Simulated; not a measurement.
# One shape, several levels: HO2 (hydroperoxy)

Aim: a comparison of 6 runs (UHF/STO-3G, U-r2SCAN/STO-3G, UBLYP/STO-3G, UHSE06/STO-3G, UPBE/STO-3G, UCCSDT/STO-3G) of HO2 (hydroperoxy). 

The calculation is run with an electronic-structure code.

51 further runs of the same task are left out: 16 that didn't finish, 35 set aside as unsound or not needed.

**Experimental background.**

Laser magnetic resonance on the gaseous radical gives the rotational constants. An early determination, taken from a reference work, has A = 20.358 ± 0.003 cm⁻¹, B = 1.1179 ± 0.0008 cm⁻¹ and C = 1.0567 ± 0.0005 cm⁻¹ [3].

Matrix-isolation spectroscopy gives the vibrational fundamentals. A reference work lists the O–H stretch at 3414 cm⁻¹, the bend at 1389 cm⁻¹ and the O–O stretch at 1101 cm⁻¹ [8]. Infrared spectra of carbon-doped solid argon at 10 K, irradiated with vacuum-ultraviolet light, show a band at 1388.5 cm⁻¹ that is assigned to HOO and labelled ν₁ [7]. Its position is that of the bend, usually numbered ν₂. The O–H stretch needs the most care in a comparison: a harmonic calculation on the free molecule should lie higher by roughly 250 cm⁻¹, mostly through anharmonicity, with a matrix shift of some 20 cm⁻¹ included.

Electron spectroscopy of the gas gives a vertical ionisation energy of 11.5 eV for the outermost valence shell [1]. Another reference work gives a first ionisation energy of 11.35 ± 0.01 eV [2]. The lower figure is what would be expected of an adiabatic threshold, so the two need not conflict.

Thermochemical compilations give the enthalpy of formation of the gas from the elements. One evaluation has 15.2 kJ/mol at 0 K and 12.3 kJ/mol at 298 K [4]. An older 298 K value of 13.8 ± 3.3 kJ/mol [6] agrees with the latter within its uncertainty, whereas another old value, 22.2 ± 8 kJ/mol [5], is too high. Zero-point motion raises the 0 K enthalpy by roughly 15 kJ/mol over a purely electronic reaction energy, because the radical holds more zero-point energy than the H₂ and O₂ from which it is formed.

Sources

[1] a printed reference work, on molecular photoionization in astrophysics and aeronomy
[2] a printed reference work, on ionisation energies of gas-phase atoms and small molecules
[3] a printed reference work, on laser magnetic resonance spectra of gaseous free radicals
[4] a printed reference work, on gas-phase enthalpies of formation of atmospheric species
[5] a printed reference work, on heats of formation of free radicals
[6] a printed reference work, on standard thermodynamic properties of minerals and gases
[7] "Laboratory experiments on the low temperature formation of carbonaceous grains in the ISM" (2017, arXiv:1710.08445)
[8] a printed reference work, on vibrational frequencies of small inorganic molecules

The runs below aren't set against these values.

## 1. The molecule

The species is HO2 (3 atoms), meant as a doublet with charge 0. SMILES: `[O]O`. The O2–O1 distance was set to 1.628 Å, away from the relaxed value.

Bond lengths: O2–H3 0.983 Å. A long bond or contact: O1–O2 1.628 Å.

## 2. The energy at UHF/STO-3G (run 1)

Input file job.yaml:

```yaml
crystal:
  periodic: [false, false, false]
  atoms:
    - {symbol: O, position_ang: [-0.398126, 1.271061, -0.075598]}
    - {symbol: O, position_ang: [-0.239810, -0.346560, -0.168450]}
    - {symbol: H, position_ang: [0.606270, -0.600950, 0.262620]}
basis:
  gaussian:
    orbitals: STO-3G
magnetization:
  spin_polarized: true
  initial_magnetization: 1
hamiltonian:
  xc: hf
accuracy: high
```

Launch:

```bash
$ dft run job.yaml --threads 1 --pin off --max-ram 2610MiB --events-out events.jsonl --progress --plain --runs-dir runs
```

Standard output:

```text
Warning: RAYON_NUM_THREADS=1 ignored (pool sized by the plan → 1); use --threads N
Functional definition: HF
  name "HF"
  exchange = exact_x
  correlation = 0
168 factors; integrals over basis functions are off by at most 4.4e-8 eV
mean field evaluation 1: about -4027.8714 eV, gradient 1.3e1 eV
mean field evaluation 2: about -4027.9366 eV, gradient 1.3e1 eV
mean field evaluation 4: about -4030.2052 eV, gradient 4.1e0 eV
mean field evaluation 8: about -4030.7705 eV, gradient 1.9e0 eV
mean field evaluation 16: about -4031.8585 eV, gradient 8.0e-4 eV
mean field evaluation 32: about -4031.8585 eV, gradient 1.8e-7 eV
mean field evaluation 64: about -4031.8029 eV, gradient 1.9e-1 eV
mean field evaluation 96: about -4030.1282 eV, gradient 4.1e0 eV
mean field evaluation 128: about -4031.7817 eV, gradient 2.4e0 eV
mean field evaluation 160: about -4031.0472 eV, gradient 1.4e-1 eV
mean field -4031.85854943 eV, -148.1680687995 hartree, gradient 1.5e-8 eV, S^2 1.304799; 10 other end points of the search recorded, 0 dependent functions left out
reference -4031.85854943 eV, -148.1680687995 hartree; 9, 8 occupied and 2, 3 virtual orbitals, 168 factors
Total energy: -4031.85854943 eV, -148.1680687995 hartree
```

It took 0.16 s on 1 thread of Arm Neoverse V2, shared host.

## 3. The energy at U-r2SCAN/STO-3G (run 2)

Input file job.yaml:

```yaml
crystal:
  periodic: [false, false, false]
  atoms:
    - symbol: O
      position_ang: [-0.398126, 1.271061, -0.075598]
    - symbol: O
      position_ang: [-0.239810, -0.346560, -0.168450]
    - symbol: H
      position_ang: [0.606270, -0.600950, 0.262620]
basis:
  gaussian: {orbitals: STO-3G}
magnetization: {spin_polarized: true, initial_magnetization: 1}
hamiltonian: {xc: {name: r2SCAN}}
accuracy: high
```

Launch:

```bash
$ dft run job.yaml --threads 1 --pin off --max-ram 2610MiB --events-out events.jsonl --progress --plain --runs-dir runs
```

Standard output:

```text
Warning: RAYON_NUM_THREADS=1 ignored (pool sized by the plan → 1); use --threads N
Functional definition: r2SCAN
  name "r2SCAN"
  parameter k0 = 0.174
  parameter k1 = 0.065
  parameter a1 = 4.9479
  exchange = r2scan_x(k0 = k0, k1 = k1, a1 = a1)
  correlation = r2scan_c
168 factors; integrals over basis functions are off by at most 4.4e-8 eV
mean field evaluation 1: about -4046.9823 eV, gradient 1.1e1 eV
mean field evaluation 2: about -4042.2701 eV, gradient 2.5e1 eV
mean field evaluation 4: about -4047.9105 eV, gradient 1.1e0 eV
mean field evaluation 8: about -4047.8766 eV, gradient 5.5e-2 eV
mean field evaluation 16: about -4047.8767 eV, gradient 1.8e-4 eV
mean field -4047.87666467 eV, -148.7567236774 hartree, gradient 5.1e-9 eV, S^2 0.758362; 1 other end points of the search recorded, 0 dependent functions left out
reference -4047.87666509 eV, -148.7567236926 hartree; 9, 8 occupied and 2, 3 virtual orbitals, 168 factors
Total energy: -4047.87666509 eV, -148.7567236926 hartree
```

Run time: 2.1 s. Hardware: 1 thread of Arm Neoverse V2, shared host; peak memory 0.15 GiB.

Runs 3 to 5 aren't shown in full; the table further down has their settings and results.

## 4. The energy at UCCSDT/STO-3G (run 6)

Input file input.yaml:

```yaml
crystal:
  periodic: [false, false, false]
  atoms:
    - {symbol: O, position_ang: [-0.398126, 1.271061, -0.075598]}
    - {symbol: O, position_ang: [-0.239810, -0.346560, -0.168450]}
    - {symbol: H, position_ang: [0.606270, -0.600950, 0.262620]}
basis:
  gaussian:
    orbitals: STO-3G
magnetization:
  spin_polarized: true
  initial_magnetization: 1
correlation:
  method: ccsdt
  frozen_orbitals: {H: 0, O: 1}
accuracy: high
scf:
  omitted_lower_state_checks: [cluster_reference, increment]
```

Launch:

```bash
$ dft run input.yaml --threads 1 --pin off --max-ram 2610MiB --events-out events.jsonl --progress --plain --runs-dir runs
```

Standard output:

```text
Warning: RAYON_NUM_THREADS=1 ignored (pool sized by the plan → 1); use --threads N
[... 15 lines left out ...]
2 core orbitals not correlated: weight in the atoms' cores, before any rotation towards them, 1.000 or more for the frozen orbitals, at most 0.000 for the correlated occupied ones
[... 57 lines left out ...]
Total energy: -4034.19623842 eV, -148.2539772856 hartree
Checks for a lower state left out: cluster_reference, increment
```

It took 0.38 s on 1 thread of Arm Neoverse V2, shared host.

## 5. All runs side by side

| run | level | frozen core orbitals | energy (Eh) | ⟨S²⟩ | wall time |
| --- | --- | --- | --- | --- | --- |
| 1 | UHF/STO-3G | – | -148.168069 | 1.305 | 0.16 s |
| 2 | U-r2SCAN/STO-3G | – | -148.756724 | 0.758 | 2.1 s |
| 3 | UBLYP/STO-3G | – | -148.767377 | 0.753 | 1.2 s |
| 4 | UHSE06/STO-3G | – | -148.657582 | 0.771 | 1 s |
| 5 | UPBE/STO-3G | – | -148.654494 | 0.753 | 1.2 s |
| 6 | UCCSDT/STO-3G | 2 | -148.253977 | 1.305 | 0.38 s |

## 6. Outcome

| quantity | value |
| --- | --- |
| run 6: total energy | -148.25398 Eh |
| run 6: correlation energy (2 core orbitals frozen) | -85.9 mEh |
| run 6: ⟨S²⟩ of the reference determinant | 1.305 |
| run 6: T1 diagnostic | 0.075 |

What this shows: Totals of different functionals can't be ranked against each other. In runs 1, 2, 3, 4, 5, 6 the basis is minimal, so the values are rough. Spin contamination of the reference: run 1 ⟨S²⟩ = 1.30, run 6 ⟨S²⟩ = 1.30. All runs together took 6.1 s, the longest 2.1 s.
